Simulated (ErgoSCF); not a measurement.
# One shape, several levels: CaF (SMILES [F][Ca])

Aim: a comparison of 6 runs (UHF/STO-3G, UHF/3-21G, UPBE/def2-SVP, UPBE0/def2-SVP, USVWN5/cc-pVDZ, USVWN5/6-31G*) of CaF. 

Program for the calculation: ErgoSCF 3.8.

4 further runs of the same task are left out: 4 that didn't finish.

**What is known from experiment.**

CaF is a diatomic radical with a ²Σ⁺ ground state. Millimetre and submillimetre absorption by the gas, made by reacting metal vapour with fluorine atoms, gives a compiled rotational constant B₀ of 10.2675 GHz for the main isotopologue [7]. This constant includes zero-point vibration; the equilibrium constant is larger by roughly 0.04 GHz. A compiled equilibrium bond length of 1.967 Å from ultraviolet spectroscopy [4] is too long, by roughly 0.015 Å, to agree with this rotational constant.

Compiled energies for separation into Ca and F are 125 kcal/mol [6] and 127 kcal/mol [5]. Zero-point energy places the dissociation energy at 0 K roughly 0.8 kcal/mol below the depth of the potential well. The compiled enthalpy of formation of the gas is −65.0 kcal/mol at 298.15 K and −64.76 kcal/mol at 0 K [1].

The compiled electronic g-values, expressed as differences from 2, are (20 ± 5) × 10⁻⁴ parallel to the axis and (0 ± 10) × 10⁻⁴ perpendicular to it [3]; they probably come from molecules isolated in a solid matrix, not from the free gas. Because the reference is 2, the parallel value agrees with that of the free electron.

In the lowest level of A ²Π₁/₂ (v′ = 0), the ¹⁹F hyperfine interval between F = 1 and F = 0 is 4.8 ± 1.1 MHz, obtained by fitting a model to laser-induced fluorescence measured over a range of intensities in a pulsed supersonic beam [2].

Sources

[1] a printed reference work, on thermochemical properties of cadmium and calcium compounds
[2] "Lifetime of the A(v'=0) state and Franck-Condon factor of the A-X(0-0) transition of CaF measured by the saturation of laser-induced fluorescence" (2008, arXiv:0809.1150)
[3] a printed reference work, on relativistic calculation of molecular electronic g-tensors
[4] a printed reference work, on gas-phase structures of small inorganic molecules
[5] a printed reference work, on bond energies and atomization of binary compounds
[6] a printed reference work, on flame atomization and dissociation of metal compounds
[7] a printed reference work, on millimeter-wave rotational spectroscopy of metal-containing small molecules

The runs below aren't set against these values.

### Step 1. The structure to begin with

The species is CaF (2 atoms), meant as a doublet with charge 0. SMILES: `[F][Ca]`. The shape comes from GFN2-xTB, which is rough for such elements, and wasn't checked as a minimum.

Bond lengths: F1–Ca2 1.853 Å.

### Step 2. A single-point energy at UHF/STO-3G (run 1)

File ergo.in:

```
set_nthreads(1)
molecule_inline
F  0.00000000 0.00000000 0.00000000
Ca 0.00000000 0.00000000 3.50156802
EOF
scf.use_diagonalization = 1
scf.max_number_of_iterations = 120
spin_polarization = 1
tmpdir = "."
scf.output_mulliken_pop = 1
basis = "STO-3G"
run "HF"
```

The basis set STO-3G is read from a file made from the Basis Set Exchange's data (not shown).

Run with:

```console
$ ergo ergo.in
```

Log:

```text
[...]
INSC SCF_general constructor, number of basis functions: 18
[...]
INSC Energy   1 =       -714.64436431489
[...]
INDE E_LUMO =          0.12989482341
[...]
INSC Energy  14 =       -767.90560404776  ( diff     -0.000000000005457 )
[...]
RESC CONVERGED after  14 iterations.
RESC FINAL ENERGY:       -767.90560404776
RESC FINAL <S2> =          0.76241199444
[...]
INSC SCF: dipole_moment_x [atomic units] =       0.00000000
INSC SCF: dipole_moment_y [atomic units] =       0.00000000
INSC SCF: dipole_moment_z [atomic units] =       0.78963698
[...]
```

It took 0.96 s on 1 thread of Arm Neoverse V2, shared host; peak memory 0.26 GiB.

### Step 3. The energy at UHF/3-21G (run 2)

File run.inp:

```
set_nthreads("env")
molecule_inline
F  0.00000000 0.00000000 0.00000000
Ca 0.00000000 0.00000000 3.50156802
EOF
spin_polarization = 1
scf.max_number_of_iterations = 120
tmpdir = "."
scf.use_diagonalization = 1
scf.output_mulliken_pop = 1
basis = "3-21G"
run "HF"
```

The basis set 3-21G is read from a file made from the Basis Set Exchange's data (not shown).

Run with:

```console
$ ergo run.inp
```

Log:

```text
[...]
INSC SCF_general constructor, number of basis functions: 26
[...]
INSC Energy   1 =       -544.52708584116
[...]
INDE E_LUMO =          0.00475507724
[...]
INSC Energy  13 =       -772.31548970499  ( diff     -0.000000000021487 )
[...]
RESC CONVERGED after  13 iterations.
RESC FINAL ENERGY:       -772.31548970499
RESC FINAL <S2> =          0.75088506056
[...]
INSC SCF: dipole_moment_x [atomic units] =      -0.00000000
INSC SCF: dipole_moment_y [atomic units] =       0.00000000
INSC SCF: dipole_moment_z [atomic units] =       1.11724730
[...]
```

Run time: 0.96 s. Hardware: 1 thread of Arm Neoverse V2, shared host; peak memory 0.26 GiB.

Runs 3 to 5 aren't shown in full; the table further down has their settings and results.

### Step 4. A single-point energy at USVWN5/6-31G(d) (spherical functions) (run 6)

File mol.xyz:

```xyz
2
CaF
F      0.000000     0.000000     0.000000
Ca     0.000000     0.000000     1.852950
```

File job.ego:

```
# CaF, SVWN5
set_nthreads(1)
molecule "mol.xyz"
spin_polarization = 1
XC.radint = 1e-11
scf.use_diagonalization = 1
tmpdir = "."
basis = "6-31G*"
scf.output_mulliken_pop = 1
XC.sparse_mode = 0
XC.angint = 41
scf.max_number_of_iterations = 120
run "SVWN5"
```

The basis set 6-31G* is read from a file made from the Basis Set Exchange's data (not shown).

Run with:

```console
$ ergo job.ego
```

Log:

```text
[...]
INSC SCF_general constructor, number of basis functions: 46
[...]
INSC Energy   1 =       -385.56548177689
[...]
INDE E_LUMO =         -0.10105052061
[...]
INSC Energy  21 =       -774.97459596668  ( diff     -0.000000000005912 )
[...]
RESC CONVERGED after  21 iterations.
RESC FINAL ENERGY:       -774.97459596668
RESC FINAL <S2> =          0.75034693766
[...]
INSC SCF: dipole_moment_x [atomic units] =       0.00000000
INSC SCF: dipole_moment_y [atomic units] =      -0.00000000
INSC SCF: dipole_moment_z [atomic units] =       0.91220570
[...]
```

It took 7.2 s on 1 thread of Arm Neoverse V2, shared host; peak memory 0.26 GiB.

### Step 5. All runs side by side

```csv
run,level,integration grid,radint,energy (Eh),dipole moment (D),⟨S²⟩,wall time
1,UHF/STO-3G,–,–,-767.905604,2.01,0.762,0.96 s
2,UHF/3-21G,–,–,-772.315490,2.84,0.751,0.96 s
3,UPBE/def2-SVP,Turbo,1e-11,-777.000609,2.69,0.750,5.4 s
4,UPBE0/def2-SVP,Turbo,1e-11,-777.042507,2.86,0.750,8.4 s
5,USVWN5/cc-pVDZ,Turbo,1e-11,-775.020747,2.48,0.750,17 s
6,USVWN5/6-31G* (spherical functions),Turbo,1e-11,-774.974596,2.32,0.750,7.2 s
```

### Step 6. Results

| quantity | value |
| --- | --- |
| run 6: total energy | -774.97460 Eh |
| run 6: dipole moment | 2.32 D |
| run 6: ⟨S²⟩ | 0.750 |

In words: The dipole moment (its size) runs from 2.01 D (UHF/STO-3G) to 2.86 D (UPBE0/def2-SVP). The two ends differ in method and basis. Totals of different functionals can't be ranked against each other. In run 1 the basis is minimal, so the values are rough. All runs together took 40 s, the longest 17 s.
